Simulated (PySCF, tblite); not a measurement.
# CH2F2, a small molecule taken as a stand-in for a surface group (C site with back bonds F, F, [H]): NMR shifts, core binding energies, electronic excitations and spin-spin couplings

Aim: the NMR shifts, core binding energies, electronic excitations and spin-spin couplings of `FCF`.

Computed with tblite 0.8.0 and PySCF 2.14.0; each step states its level. No surroundings beyond the atoms listed, unless a continuum is named. Atoms count from 0, parts from 1.

**What is known from experiment.**

Difluoromethane is a near-prolate asymmetric top, and its rotational constants are A = 1.639, B = 0.354 and C = 0.309 cm⁻¹ [4]. Compiled values of the gas-phase electric dipole moment are 1.97 D [8], 1.978 D [9] and 6.54 × 10⁻³⁰ C m [7]; the last is an older value and, once converted, slightly below the other two.

Three ground-state vibrational wavenumbers come from an older compilation: 1508 cm⁻¹ for the CH₂ deformation ν₂, 1079 cm⁻¹ for the C–F stretch ν₃ and 532 cm⁻¹ for the CF₂ deformation ν₄ [12]. The ν₃ value is unusual, since this fundamental is normally placed near 1110 cm⁻¹.

The standard enthalpy of formation of the gas is given as −452.2 kJ/mol [5] and −452.3 kJ/mol [6]. An older compiled value, −106.3 kcal/mol [2], is less negative by about 7 kJ/mol. The atomization enthalpy of 420.1 kcal/mol [2] probably rests on that older value and would then be slightly too low. A static calculation leaves out the zero-point energy, roughly 20 kcal/mol, and so gives a larger atomization energy than the measured enthalpy.

The first ionisation energy is 12.71 eV [10]. Dissociative photoionization to CHF₂⁺ and a hydrogen atom has a 0 K onset of 13.060 ± 0.015 eV [1]. The C 1s binding energy, from X-ray photoelectron spectroscopy of the gas, is 296.4 ± 0.2 eV [3].

In the vacuum-ultraviolet absorption spectrum, the first band is centred on 9.28 eV, a value quoted from earlier work that compared absorption with fluorescence [11]. The second band, recorded with synchrotron radiation on commercial gas at room temperature, is most intense at 10.285 eV, above its apparent onset; it is assigned to a Rydberg state with n = 3, whereas the first band is described as largely valence in character [11]. In a reanalysed earlier spectrum, a peak at 11.732 eV is assigned, with the help of a calculation, to the 3¹B₁ valence state, which accounts for some of the peaks in the third band but not for its whole range [11]. The most intense band of the spectrum, also from earlier data, is about 2 eV wide with a broad maximum near 15.7 eV; it overlaps the band before it and is held to contain both valence and Rydberg states, so the maximum is not the energy of a single transition [11].

Sources

[1] a printed reference work, on dissociative photoionization thermochemistry of fluorinated ethenes
[2] a printed reference work, on atomization energies and formation heats of organic molecules
[3] a printed reference work, on core-level binding energies of small gas molecules
[4] a printed reference work, on rotational constants, vibrational frequencies and rotation barriers of molecules
[5] a printed reference work, on standard thermodynamic properties of carbon compounds
[6] a printed reference work, on standard thermodynamic properties of chemical substances
[7] a printed reference work, on molecular polarisabilities and hyperpolarisabilities of small molecules
[8] a printed reference work, on gas-phase electric dipole moments of small molecules
[9] a printed reference work, on electric dipole moments of small molecules
[10] a printed reference work, on gas-phase proton affinities and ionisation energies
[11] "The valence and Rydberg states of difluoromethane: A combined experimental vacuum ultraviolet spectrum absorption and theoretical study by ab initio configuration interaction and density functional computations" (2023, arXiv:2307.13354)
[12] a printed reference work, on photoelectron spectra of fluoromethanes and halogenated ethane

The runs below aren't set against these values.

## 1. Starting point

5 atoms, charge 0, multiplicity 1; geometry: distance geometry start.

## 2. Relaxing the cluster with GFN2-xTB

What the job is given:

```
{"job": {"kind": "relax", "xc": "GFN2-xTB", "basis": "xTB"}, "charge": 0, "multiplicity": 1}
C      0.028228     0.075392     0.013485
F     -1.095038    -0.718275    -0.165015
F      1.114183    -0.732138     0.098529
H     -0.125322     0.657535     0.919244
H      0.096333     0.750883    -0.846250
```

Level: GFN2-xTB geometry optimisation, gas phase.

Command:

```
OMP_NUM_THREADS=1 python cluster_run.py task.json out
```

One launch serves the whole session: the jobs run in the order shown.

The program printed:

```text
step      E/eV     max force
  0    -343.27705    1.220
  1    -343.31351    0.420
  2    -343.32351    0.376
  3    -343.32892    0.238
  4    -343.33202    0.111
  5    -343.33258    0.060
  6    -343.33279    0.044
  7    -343.33287    0.034
  8    -343.33294    0.024
  9    -343.33296    0.011
 10    -343.33297    0.002
```

Along the way:

```csv
step,energy from step 0 (eV),largest force (eV/Å)
0,0.0000,1.2195
1,-0.0365,0.4193
2,-0.0465,0.3759
3,-0.0519,0.2375
4,-0.0550,0.1112
5,-0.0555,0.0597
6,-0.0557,0.0433
7,-0.0558,0.0342
8,-0.0559,0.0240
9,-0.0559,0.0114
10,-0.0559,0.0024
```

Distances of close pairs at the start and the end, largest changes first:

```csv
bond,before (Å),after (Å),change (Å)
C0–F1,1.387,1.344,-0.043
C0–F2,1.356,1.344,-0.012
C0–H3,1.088,1.099,+0.011
C0–H4,1.095,1.099,+0.003
```

## 3. Relaxing the molecule at PBE0-D3(BJ)/def2-SVP

What the job is given:

```
{"job": {"xc": "PBE0", "basis": "def2-SVP", "d3": "d3bj", "grid": 2, "kind": "geom", "shake": 0.01}, "charge": 0, "multiplicity": 1}
C      0.019877     0.047922     0.007915
F     -1.081109    -0.719435    -0.170448
F      1.065684    -0.714962     0.087007
H     -0.082755     0.632195     0.940546
H      0.103252     0.717455    -0.885724
```

The program printed:

```text
step   0  E = -238.56096617  max force = 0.033001
step   1  E = -238.56287089  max force = 0.004938
step   2  E = -238.56289528  max force = 0.001239
step   3  E = -238.56290035  max force = 0.000408
step   4  E = -238.56290249  max force = 0.000246
optimisation converged
```

It took 8.1 s on 1 thread of Arm Neoverse N1, shared host; peak memory 0.3 GiB.

The steps of the relaxation:

```csv
step,energy from step 0 (eV),largest force component (eV/Å)
0,0.0000,1.6970
1,-0.0518,0.2539
2,-0.0525,0.0637
3,-0.0526,0.0210
4,-0.0527,0.0126
```

Close pairs (by a distance rule), those that changed most:

```csv
bond,before (Å),after (Å),change (Å)
C0–F2,1.297,1.344,+0.047
C0–H4,1.120,1.105,-0.015
C0–F1,1.354,1.344,-0.010
C0–H3,1.105,1.104,-0.001
```

The end geometry stands in the next job.

```csv
at the end point,value
point group (found at 0.08 Å tolerance),C2v
"rotational constants (GHz, main isotopes)","50.274, 10.683, 9.360"
dipole moment (D),1.80
```

## 4. NMR shieldings: PBE0/pcSseg-2

What the job is given:

```
{"job": {"kind": "nmr", "xc": "PBE0", "basis": "pcSseg-2"}, "charge": 0, "multiplicity": 1}
C     -0.004085     0.025103    -0.012666
F     -1.090899    -0.754114    -0.148759
F      1.092548    -0.749942     0.039967
H     -0.087062     0.594178     0.930144
H      0.071347     0.695187    -0.887485
```

Level: GIAO PBE0/pcSseg-2 NMR shielding, non-relativistic, gas phase.

The program printed:

```text
coarse grid: 4504 points
cycle   1  E = -238.7939794765  dE =  2.887e-01  |g| = 6.295e-01  |ddm| = 1.323e+00
cycle   2  E = -238.7306102174  dE =  6.337e-02  |g| = 9.218e-01  |ddm| = 5.835e-01
cycle   3  E = -238.8537611299  dE = -1.232e-01  |g| = 2.999e-02  |ddm| = 3.426e-01
cycle   4  E = -238.8538663076  dE = -1.052e-04  |g| = 8.078e-03  |ddm| = 1.326e-02
cycle   5  E = -238.8538746611  dE = -8.354e-06  |g| = 2.686e-03  |ddm| = 4.989e-03
final grid: 45160 points
cycle   6  E = -238.8531976310  dE = -5.424e-05  |g| = 6.624e-03  |ddm| = 1.877e-02
cycle   7  E = -238.8531956139  dE =  2.017e-06  |g| = 7.792e-03  |ddm| = 6.627e-03
cycle   8  E = -238.8532068880  dE = -1.127e-05  |g| = 1.041e-03  |ddm| = 3.345e-03
cycle   9  E = -238.8532070386  dE = -1.506e-07  |g| = 2.454e-04  |ddm| = 5.632e-04
cycle  10  E = -238.8532070466  dE = -8.032e-09  |g| = 2.097e-05  |ddm| = 9.121e-05
cycle  11  E = -238.8532070467  dE = -4.195e-11  |g| = 5.645e-06  |ddm| = 8.666e-06
converged SCF energy = -238.8532070467

GIAO shielding tensors (ppm)
atom      isotropic    diamagn.    paramagn.     s11        s22        s33       span
  0 C       69.692     236.019    -166.327     49.400     67.793     91.883     42.483
  1 F      331.434     466.967    -135.532    213.805    329.441    451.057    237.253
  2 F      331.491     466.990    -135.499    213.973    329.259    451.242    237.269
  3 H       25.629      28.083      -2.454     22.034     25.901     28.951      6.916
  4 H       25.625      28.050      -2.425     22.037     25.895     28.944      6.907
```

Run time: 9.3 s. Hardware: 1 thread of Arm Neoverse N1, shared host; peak memory 0.49 GiB.

Shifts follow as δ = σ(reference) − σ, with reference shieldings (ppm) from runs at the same level and on the same kind of geometry: $^{1}$H TMS 31.25, $^{13}$C TMS 184.1, $^{19}$F CFCl3 175.8. The references are single molecules in the gas phase, so shifts against H2O, NH3, PH3, H3PO4 or CFCl3 are not on the usual liquid scales and can be off by tens of ppm. Atoms listed in one row are averaged.

```csv
atoms,environment,σ (ppm),δ (ppm)
C0,"carbon bonded to 2 F, 2 H",69.7,114.4
"H3, H4",hydrogen on a carbon bonded to 2 F,25.63,5.62
"F1, F2",fluorine bonded to C,331.5,-155.7
```

Charges from the same density, by scheme (e):

```csv
atoms,Mulliken,IAO,Hirshfeld,ESP fit
C0,0.49,0.33,0.11,0.29
"F1, F2",-0.26,-0.31,-0.11,-0.21
```

Mayer bond orders: C0–F1 0.98, C0–F2 0.98.

## 5. Core holes by ΔSCF: SCAN, X2C

The job, as its differences from that of step 4:

```diff
@@ -1,2 +1,2 @@
-{"job": {"kind": "nmr", "xc": "PBE0", "basis": "pcSseg-2"}, "charge": 0, "multiplicity": 1}
+{"job": {"kind": "xps", "holes": 5}, "charge": 0, "multiplicity": 1}
 C     -0.004085     0.025103    -0.012666
```

Level: delta-SCF UKS SCAN, pcX-2 on the ionised atom, pcseg-1 elsewhere, spin-free X2C.

The program printed:

```text
ground state, core basis on atom 0 (C), 83 functions
  cycle   1  E = -239.04032599  |g| = 5.47e-01
  cycle   2  E = -238.95278085  |g| = 9.24e-01
  cycle   3  E = -239.08566732  |g| = 3.99e-02
  cycle   4  E = -239.08594235  |g| = 1.12e-02
  cycle   5  E = -239.08596529  |g| = 4.28e-03
  cycle   6  E = -239.08596812  |g| = 9.61e-04
  cycle   7  E = -239.08596897  |g| = 6.79e-04
  cycle   8  E = -239.08596948  |g| = 3.53e-05
  E(ground) = -239.07865433 Eh
hole in C 1s of atom 0
  cycle   1  E = -227.67914286  |g| = 1.49e+00
  cycle   2  E = -226.79569470  |g| = 2.08e+00
  cycle   3  E = -228.09891789  |g| = 5.55e-01
  cycle   4  E = -228.17997534  |g| = 2.24e-01
  cycle   5  E = -228.19578172  |g| = 2.62e-02
  cycle   6  E = -228.19601767  |g| = 4.71e-03
  cycle   7  E = -228.19603504  |g| = 1.85e-03
  cycle   8  E = -228.19603944  |g| = 9.43e-04
  cycle   9  E = -228.19603931  |g| = 7.88e-04
  cycle  10  E = -228.19603999  |g| = 9.73e-05
  E(ion) = -228.19079149 Eh   <S^2> = 0.7712   hole on atom = 1.000   binding energy = 296.274 eV
ground state, core basis on atom 1 (F), 83 functions
  cycle   1  E = -239.12343194  |g| = 1.17e-01
  cycle   2  E = -239.12319476  |g| = 5.66e-02
  cycle   3  E = -239.12315267  |g| = 6.01e-02
  cycle   4  E = -239.12361433  |g| = 5.24e-03
  cycle   5  E = -239.12361920  |g| = 7.69e-04
  cycle   6  E = -239.12361926  |g| = 2.85e-04
  E(ground) = -239.11953916 Eh
hole in F 1s of atom 1
  cycle   1  E = -212.75433812  |g| = 2.58e+00
  cycle   2  E = -212.60057621  |g| = 2.19e+00
  cycle   3  E = -213.52527198  |g| = 5.61e-01
  cycle   4  E = -213.55790506  |g| = 4.50e-01
  cycle   5  E = -213.62268854  |g| = 3.37e-02
  cycle   6  E = -213.62306064  |g| = 8.44e-03
  cycle   7  E = -213.62308406  |g| = 2.56e-03
  cycle   8  E = -213.62308749  |g| = 5.71e-04
  cycle   9  E = -213.62308769  |g| = 1.05e-04
  E(ion) = -213.62576734 Eh   <S^2> = 0.7569   hole on atom = 1.000   binding energy = 693.721 eV
```

It took 5.5 s on 1 thread of Arm Neoverse N1, shared host; peak memory 0.38 GiB.

The holes in one table. −ε is the ground-state orbital energy:

```csv
hole,stands for,environment,ΔSCF (eV),−ε (eV),⟨S²⟩
C1s on C0,C0,"carbon bonded to 2 F, 2 H",296.27,278.0,0.771
F1s on F1,"F1, F2",fluorine bonded to C,693.72,667.1,0.757
```

Each hole run stands for the others of its class of like atoms.

## 6. Excited states and response: CAM-B3LYP/def2-SVPD

The job, as its differences from that of step 5:

```diff
@@ -1,2 +1,2 @@
-{"job": {"kind": "xps", "holes": 5}, "charge": 0, "multiplicity": 1}
+{"job": {"kind": "uv", "xc": "CAM-B3LYP", "basis": "def2-SVPD", "nstates": 6, "ntriplets": 2, "ip": true}, "charge": 0, "multiplicity": 1}
 C     -0.004085     0.025103    -0.012666
```

Method: TDDFT CAM-B3LYP/def2-SVPD, vertical, gas phase, core orbitals frozen in the response.

The program printed:

```text
coarse grid: 4504 points
cycle   1  E = -238.6524888587  dE =  2.821e-01  |g| = 6.285e-01  |ddm| = 2.312e+00
cycle   2  E = -238.6288577004  dE =  2.363e-02  |g| = 7.758e-01  |ddm| = 9.646e-01
cycle   3  E = -238.7231889366  dE = -9.433e-02  |g| = 4.119e-02  |ddm| = 5.126e-01
cycle   4  E = -238.7234514541  dE = -2.625e-04  |g| = 1.254e-02  |ddm| = 3.824e-02
cycle   5  E = -238.7234845965  dE = -3.314e-05  |g| = 2.141e-03  |ddm| = 1.562e-02
cycle   6  E = -238.7234858456  dE = -1.249e-06  |g| = 1.833e-04  |ddm| = 3.282e-03
final grid: 45160 points
cycle   7  E = -238.7551404089  dE = -1.394e-05  |g| = 3.845e-03  |ddm| = 1.959e-02
cycle   8  E = -238.7551394642  dE =  9.447e-07  |g| = 4.641e-03  |ddm| = 5.773e-03
cycle   9  E = -238.7551427454  dE = -3.281e-06  |g| = 1.077e-04  |ddm| = 2.697e-03
cycle  10  E = -238.7551427477  dE = -2.230e-09  |g| = 5.540e-05  |ddm| = 1.771e-04
cycle  11  E = -238.7551427484  dE = -6.787e-10  |g| = 8.587e-06  |ddm| = 7.383e-05
converged SCF energy = -238.7551427484

Static polarisability (au): isotropic 17.509, principal 16.715 17.461 18.352

Singlet excitations
state   eV       nm        f      main configurations
  1   9.3132    133.1   0.03405   H->L 0.97
  2  10.0974    122.8   0.00000   H->L+1 0.91
  3  10.6453    116.5   0.01986   H->L+2 0.89
  4  10.9631    113.1   0.08038   H->L+3 0.98
  5  11.3297    109.4   0.02987   H-1->L 0.88
  6  11.5497    107.3   0.00296   H-2->L 0.86, H-1->L+1 0.11

Triplet excitations (Tamm-Dancoff, eV): 8.9744 9.6490
Vertical ionisation energy (delta-SCF) = 13.1670 eV
```

It took 9.4 s on 1 thread of Arm Neoverse N1, shared host; peak memory 0.38 GiB.

The orbitals next to the gap, with their largest atomic shares:

```csv
orbital,eV,atoms
HOMO−3,-14.04,"F1 47 %, F2 47 %, C0 6 %"
HOMO−2,-13.61,"F2 37 %, F1 37 %, C0 16 %"
HOMO−1,-13.43,"F1 48 %, F2 48 %"
HOMO,-11.51,"F2 26 %, F1 26 %, C0 24 %"
LUMO,1.36,"C0 55 %, H4 15 %, H3 15 %"
LUMO+1,2.63,"F1 29 %, F2 29 %, H4 16 %"
LUMO+2,2.87,"F2 29 %, F1 29 %, H4 18 %"
```

With each of the 6 states as a Gaussian band of 0.4 eV half-width at 1/e, the curve within the window shown has maxima at 133 nm (ε 1,400), 113 nm (ε 4,200) L/(mol cm). Beyond the last state computed it falls off for lack of states. The curve at chosen wavelengths:

```csv
nm,ε (L/mol/cm)
105,315
106,601
108,1562
109,2201
111,3514
112,3995
114,4131
115,3750
117,2491
118,1839
120,840
121,525
123,195
124,145
126,220
127,340
129,712
130,930
132,1285
133,1368
135,1289
136,1146
138,772
139,587
141,295
142,195
```

Ground-state properties from the same run:

```csv
property,computed
dipole moment (D),1.96
polarisability (Å³),2.59
HOMO–LUMO gap (eV),12.87
−ε(HOMO) (eV),11.51
```

## 7. Spin-spin couplings: B3LYP/pcJ-1

What the job is given:

```
{"job": {"kind": "j", "xc": "B3LYP", "basis": "pcJ-1"}, "charge": 0, "multiplicity": 1}
C     -0.004085     0.025103    -0.012666
F     -1.090899    -0.754114    -0.148759
F      1.092548    -0.749942     0.039967
H     -0.087062     0.594178     0.930144
H      0.071347     0.695187    -0.887485
```

Method: B3LYP/pcJ-1 indirect spin-spin coupling, non-relativistic, gas phase.

The program printed:

```text
coarse grid: 4504 points
cycle   1  E = -238.8986286324  dE =  2.676e-01  |g| = 6.513e-01  |ddm| = 1.600e+00
cycle   2  E = -238.8220545154  dE =  7.657e-02  |g| = 9.936e-01  |ddm| = 7.200e-01
cycle   3  E = -238.9609486407  dE = -1.389e-01  |g| = 2.734e-02  |ddm| = 4.319e-01
cycle   4  E = -238.9610497013  dE = -1.011e-04  |g| = 4.969e-03  |ddm| = 1.316e-02
cycle   5  E = -238.9610532820  dE = -3.581e-06  |g| = 6.546e-04  |ddm| = 2.597e-03
final grid: 45160 points
cycle   6  E = -238.9889908286  dE = -9.100e-05  |g| = 5.228e-03  |ddm| = 7.553e-03
cycle   7  E = -238.9889866297  dE =  4.199e-06  |g| = 7.525e-03  |ddm| = 4.944e-03
cycle   8  E = -238.9889946476  dE = -8.018e-06  |g| = 2.215e-04  |ddm| = 3.020e-03
cycle   9  E = -238.9889946527  dE = -5.083e-09  |g| = 1.179e-04  |ddm| = 2.187e-04
cycle  10  E = -238.9889946554  dE = -2.793e-09  |g| = 1.978e-05  |ddm| = 8.631e-05
cycle  11  E = -238.9889946555  dE = -5.372e-11  |g| = 6.575e-06  |ddm| = 1.048e-05
converged SCF energy = -238.9889946555

Indirect spin-spin couplings (Hz)
  i      j    bonds     total        FC       PSO       DSO        SD
  0 C    1 F    1   -308.329  -308.565   -13.057     0.767    12.526
  0 C    2 F    1   -308.208  -308.383   -13.101     0.767    12.509
  0 C    3 H    1    183.641   182.961    -0.746     1.162     0.265
  0 C    4 H    1    183.899   183.219    -0.747     1.161     0.266
  1 F    2 F    2    304.065    50.410   158.118    -1.145    96.681
  1 F    3 H    2     57.146    59.798     2.174    -1.538    -3.288
  1 F    4 H    2     57.098    59.712     2.208    -1.546    -3.276
  2 F    3 H    2     57.064    59.705     2.184    -1.541    -3.284
  2 F    4 H    2     57.109    59.739     2.190    -1.542    -3.279
  3 H    4 H    2      1.602     1.172     2.470    -2.387     0.346
```

Run time: 6.3 s. Hardware: 1 thread of Arm Neoverse N1, shared host; peak memory 0.38 GiB.

A choice of the couplings up to four bonds, sorted by the number of bonds, with means over like pairs; isotopes 13C, 19F, 1H:

```csv
pair,bonds,J (Hz),Fermi contact (Hz)
C0–F1,1,-308.3,-308.5
C0–H3,1,183.8,183.1
F1–F2,2,304.1,50.4
F1–H3,2,57.1,59.7
H3–H4,2,1.6,1.2
```

## 8. Outcome

| quantity | value |
| --- | --- |
| point group | C2v |
| rotational constants (main isotopes) | 50.27, 10.68, 9.36 GHz |
| $^{13}$C shifts against TMS (PBE0/pcSseg-2) | 114.4 ppm |
| $^{1}$H shifts against TMS (PBE0/pcSseg-2, means over atoms taken as alike) | 5.62 ppm |
| $^{19}$F shifts against CFCl3 (PBE0/pcSseg-2, means over atoms taken as alike) | -155.7 ppm |
| C1s binding energies, SCAN/pcX-2 | C0 296.27 eV |
| F1s binding energies, SCAN/pcX-2 | F1 693.72 eV |
| lowest singlet (CAM-B3LYP/def2-SVPD) | 9.31 eV (133 nm), f = 0.034 |
| brightest single state of those computed | state 4, 10.96 eV, f = 0.080 |
| lowest triplet | 8.97 eV |
| vertical ionisation energy (ΔSCF) | 13.17 eV |
| largest coupling of the table (B3LYP/pcJ-1) | $^{1}J$(C,F) C0–F1, -308.3 Hz |

**Reading.** Relaxing lowered the energy by 0.053 eV in 4 steps; the close pair that moved most is C0–F2, from 1.297 to 1.344 Å (PBE0/def2-SVP). At PBE0/pcSseg-2: Shielding is most anisotropic at F1, F2 (span 237 ppm, paramagnetic term -136 ppm). The lowest singlet, at 9.31 eV, is HOMO→LUMO 0.97 and is weak; of the 6 states computed, the strongest absorption comes from state 4 at 10.96 eV. The lowest triplet lies 0.34 eV below the lowest singlet (triplets in Tamm-Dancoff, singlets in full TDDFT). ΔSCF puts the ionisation energy at 13.17 eV, 1.66 eV above −ε(HOMO). Of the pairs tabulated at B3LYP/pcJ-1, C0–F1 (mean over like pairs) couples most strongly (-308.3 Hz; Fermi contact -308.5 Hz). Density functionals describe couplings to fluorine poorly, F–F couplings above all, so those rows are rough.
